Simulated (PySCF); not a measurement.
**triplet SF2: levels of theory compared**

Wanted: a comparison of 6 runs (UHF/STO-3G, UHF/3-21G, UB3LYP/6-31G*, U-wB97M-V/def2-TZVP, UB2PLYP/def2-TZVP, USCS-MP2/def2-TZVP) of triplet SF2. Input form: a Python script.

The calculation is run with PySCF 2.14.0.

1 further run of the same task is left out (set aside as unsound or not needed).

**Experimental background.**

Sulfur difluoride (SF$_2$), free molecule

Sulfur difluoride is a bent triatomic molecule with a singlet ground state, $\tilde{X}\,^1A_1$ [5]. The data below refer to the gas, except for one set of vibrational frequencies measured in a matrix.

Microwave spectroscopy gives an S–F bond length of $1.5921$ Å and an F–S–F angle of $98.20^\circ$, as compiled in a reference work [2]. A second compilation lists $158.8$ pm and $98^\circ$ [1]. The two lengths differ by about $0.4$ pm, while the angles agree to the nearest degree.

The electric dipole moment is tabulated as $3.50 \times 10^{-30}$ C m [3] and as $1.05$ D [4], which are the same value to the precision quoted.

For the vibrational fundamentals of the ground state, a compilation of gas-phase spectroscopy gives $840$ cm$^{-1}$ for the symmetric stretch $\nu_1$, $357$ cm$^{-1}$ for the bend $\nu_2$ and $809$ cm$^{-1}$ for the antisymmetric stretch $\nu_3$ [7]. Later high-resolution work on the gas places $\nu_3$ a few wavenumbers higher. Compiled values for the matrix-isolated molecule are $825.4$, $357.5$ and $799.2$ cm$^{-1}$ in the same order [6]. The matrix values of the two stretches are thus lower by about $15$ and $10$ cm$^{-1}$, whereas the bend is almost unchanged. Anharmonicity puts the observed stretching fundamentals below the corresponding harmonic frequencies, by roughly $10$ cm$^{-1}$.

Three $5p$ Rydberg states have been observed by mass-selective (3+1) resonance-enhanced multiphoton ionization of $^{32}$SF$_2$, made by a pulsed discharge through SF$_6$ and argon in a molecular beam [5]. Their 0–0 band origins, given as three-photon energies above the vibrationless level of the ground state, are $71837$ cm$^{-1}$ for $\tilde{K}(5p_1)$, $72134$ cm$^{-1}$ for $\tilde{L}(5p_2)$ and $72336$ cm$^{-1}$ for $\tilde{M}(5p_3)$ [5]. These are energies between vibrational levels, and neither vertical excitation energies nor maxima of one-photon absorption. The symmetric S–F stretch, read from the band intervals of each progression, is $915$ cm$^{-1}$ in $\tilde{K}$, $912$ cm$^{-1}$ in $\tilde{L}$ and $926$ cm$^{-1}$ in $\tilde{M}$ [5]. These three frequencies describe the excited states and are to be compared with calculations on those states, not on the ground state.

Sources

[1] a printed reference work, on bonding and geometry of period 3 fluorides
[2] a printed reference work, on gas-phase molecular structures of inorganic molecules
[3] a printed reference work, on dipole and quadrupole moments of gas molecules
[4] a printed reference work, on electric dipole moments of small molecules
[5] "Observation of the 5p Rydberg states of sulfur difluoride radical by resonance-enhanced multiphoton ionization spectroscopy" (2008, arXiv:0808.1200)
[6] a printed reference work, on vibrational frequencies of triatomic metal halide molecules
[7] a printed reference work, on vibrational frequencies of triatomic metal halides

The runs below aren't set against these values.

### 1 The molecule

SF2: 3 atoms, total charge 0, spin state triplet. As SMILES of the parent species, `FSF`. Geometry: relaxed at PBE0-D4/def2-TZVP. That shape belongs to the parent species and isn't relaxed for this state.

Bond lengths: F1–S2 1.590 Å, S2–F3 1.590 Å. Angles: F1–S2–F3 98.6°.

### 2 The energy at UHF/STO-3G (run 1)

start.xyz reads:

```xyz
3
F2S
F      0.440140     1.116450     0.365400
S     -0.601990     0.126530    -0.315250
F      0.161840    -1.242970    -0.050150
```

calc.py reads:

```python
from pyscf import gto, scf

mol = gto.M(
    atom='start.xyz',
    verbose=3,
    max_memory=1860,
    basis='sto-3g',
    spin=2,
)

calc0 = scf.UHF(mol)
calc0.conv_tol = 1e-10
calc0.kernel()
if not calc0.converged:
    calc0 = calc0.newton().run(calc0.mo_coeff, calc0.mo_occ)

etot = calc0.e_tot
print('E = %.10f Eh' % etot)
```

Started as:

```console
$ OMP_NUM_THREADS=1 python calc.py
```

Standard output:

```text
WARN: HOMO 0.0888836052005847 >= LUMO -0.205973259128009

converged SCF energy = -588.961829033675  <S^2> = 2.0561128  2S+1 = 3.0371782
E = -588.9618290337 Eh
```

It took 0.5 s on 1 thread of Arm Neoverse V2, shared host; peak memory 0.1 GiB.

### 3 A single-point energy at UHF/3-21G (run 2)

job.py reads:

```python
from pyscf import gto, scf

molecule = gto.M(
    atom='''
F      0.831744     2.109785     0.690506
S     -1.137596     0.239107    -0.595736
F      0.305833    -2.348873    -0.094770
''',
    verbose=3,
    basis='3-21g',
    spin=2,
    unit='bohr',
    max_memory=1860,
)

mf = scf.UHF(molecule)
mf.conv_tol = 1e-10
mf.kernel()
if not mf.converged:
    mf = mf.newton().run(mf.mo_coeff, mf.mo_occ)

e_tot = mf.e_tot
print('E(%s) = %.9f' % ('HF', e_tot))
```

Started as:

```console
$ OMP_NUM_THREADS=1 python job.py
```

Standard output:

```text
WARN: HOMO -0.00683007506055899 >= LUMO -0.227929609437061

converged SCF energy = -593.145680767335  <S^2> = 2.0235118  2S+1 = 3.0156338
E(HF) = -593.145680767
```

Wall time 0.52 s (1 thread of Arm Neoverse V2, shared host); peak memory 0.1 GiB.

Runs 3 to 5 aren't shown in full; the table further down has their settings and results.

### 4 A single-point energy at USCS-MP2/def2-TZVP (run 6)

calc.py reads:

```python
from pyscf import gto, scf, mp

system = gto.M(
    atom='''
F      0.831744     2.109785     0.690506
S     -1.137596     0.239107    -0.595736
F      0.305833    -2.348873    -0.094770
''',
    basis='def2-tzvp',
    spin=2,
    unit='bohr',
    max_memory=1860,
    verbose=3,
)

myscf = scf.UHF(system)
myscf.conv_tol = 1e-10
myscf.kernel()
if not myscf.converged:
    myscf = myscf.newton().run(myscf.mo_coeff, myscf.mo_occ)

pt = mp.MP2(myscf, frozen=7).run()
e_final = myscf.e_tot + 1.2 * pt.e_corr_os + pt.e_corr_ss / 3
print(f'total energy: {e_final:.8f} hartree')
```

Started as:

```console
$ OMP_NUM_THREADS=1 python calc.py
```

Standard output:

```text
WARN: HOMO -0.0271274215799452 >= LUMO -0.224213585741914

converged SCF energy = -596.358148188511  <S^2> = 2.0308281  2S+1 = 3.0204821
E(UMP2) = -597.016065663219  E_corr = -0.657917474708627
E(SCS-UMP2) = -596.994807376075  E_corr = -0.6366591875637
total energy: -596.99480738 hartree
```

Run time: 3.6 s. Hardware: 1 thread of Arm Neoverse V2, shared host; peak memory 0.25 GiB.

### 5 The series

| run | level | integration grid | nlc grid | energy (Eh) | dipole moment (D) of the reference | HOMO energy (eV) | LUMO energy (eV) | wall time |
| --- | --- | --- | --- | --- | --- | --- | --- | --- |
| 1 | UHF/STO-3G | – | – | -588.961829 | 0.89 | -1.73 | 4.83 | 0.5 s |
| 2 | UHF/3-21G | – | – | -593.145681 | 1.71 | -7.20 | -0.12 | 0.52 s |
| 3 | UB3LYP/6-31G* (spherical functions) | 5 | – | -597.689539 | 0.62 | -3.87 | – | 7.2 s |
| 4 | U-wB97M-V/def2-TZVP | 5 | 1 | -597.762734 | 0.66 | -6.66 | -2.13 | 58 s |
| 5 | UB2PLYP/def2-TZVP | 5 | – | -597.601417 | 0.85 | -5.93 | -2.71 | 20 s |
| 6 | USCS-MP2/def2-TZVP | – | – | -596.994807 | 1.03 | -8.18 | 0.24 | 3.6 s |

### 6 Summary of results

| quantity | value |
| --- | --- |
| run 6: total energy | -596.99481 Eh |
| run 6: dipole moment (Hartree–Fock density) | 1.03 D |
| run 6: HOMO energy (Hartree–Fock orbitals) (highest over α and β) | -8.18 eV |
| run 6: LUMO energy (Hartree–Fock orbitals) (lowest over α and β) | 0.24 eV |
| run 6: correlation energy (7 core orbitals frozen) | -636.7 mEh |
| run 6: ⟨S²⟩ of the reference determinant | 2.031 |

**Reading.** Over runs 1, 2, 3, 4, 5 the dipole moment (its size) runs from 0.62 D (UB3LYP/6-31G*) to 1.71 D (UHF/3-21G). The two ends differ in method and basis. Totals of different functionals can't be ranked against each other. In run 1 the basis is minimal, so the values are rough. All runs together took 90 s, the longest 58 s.
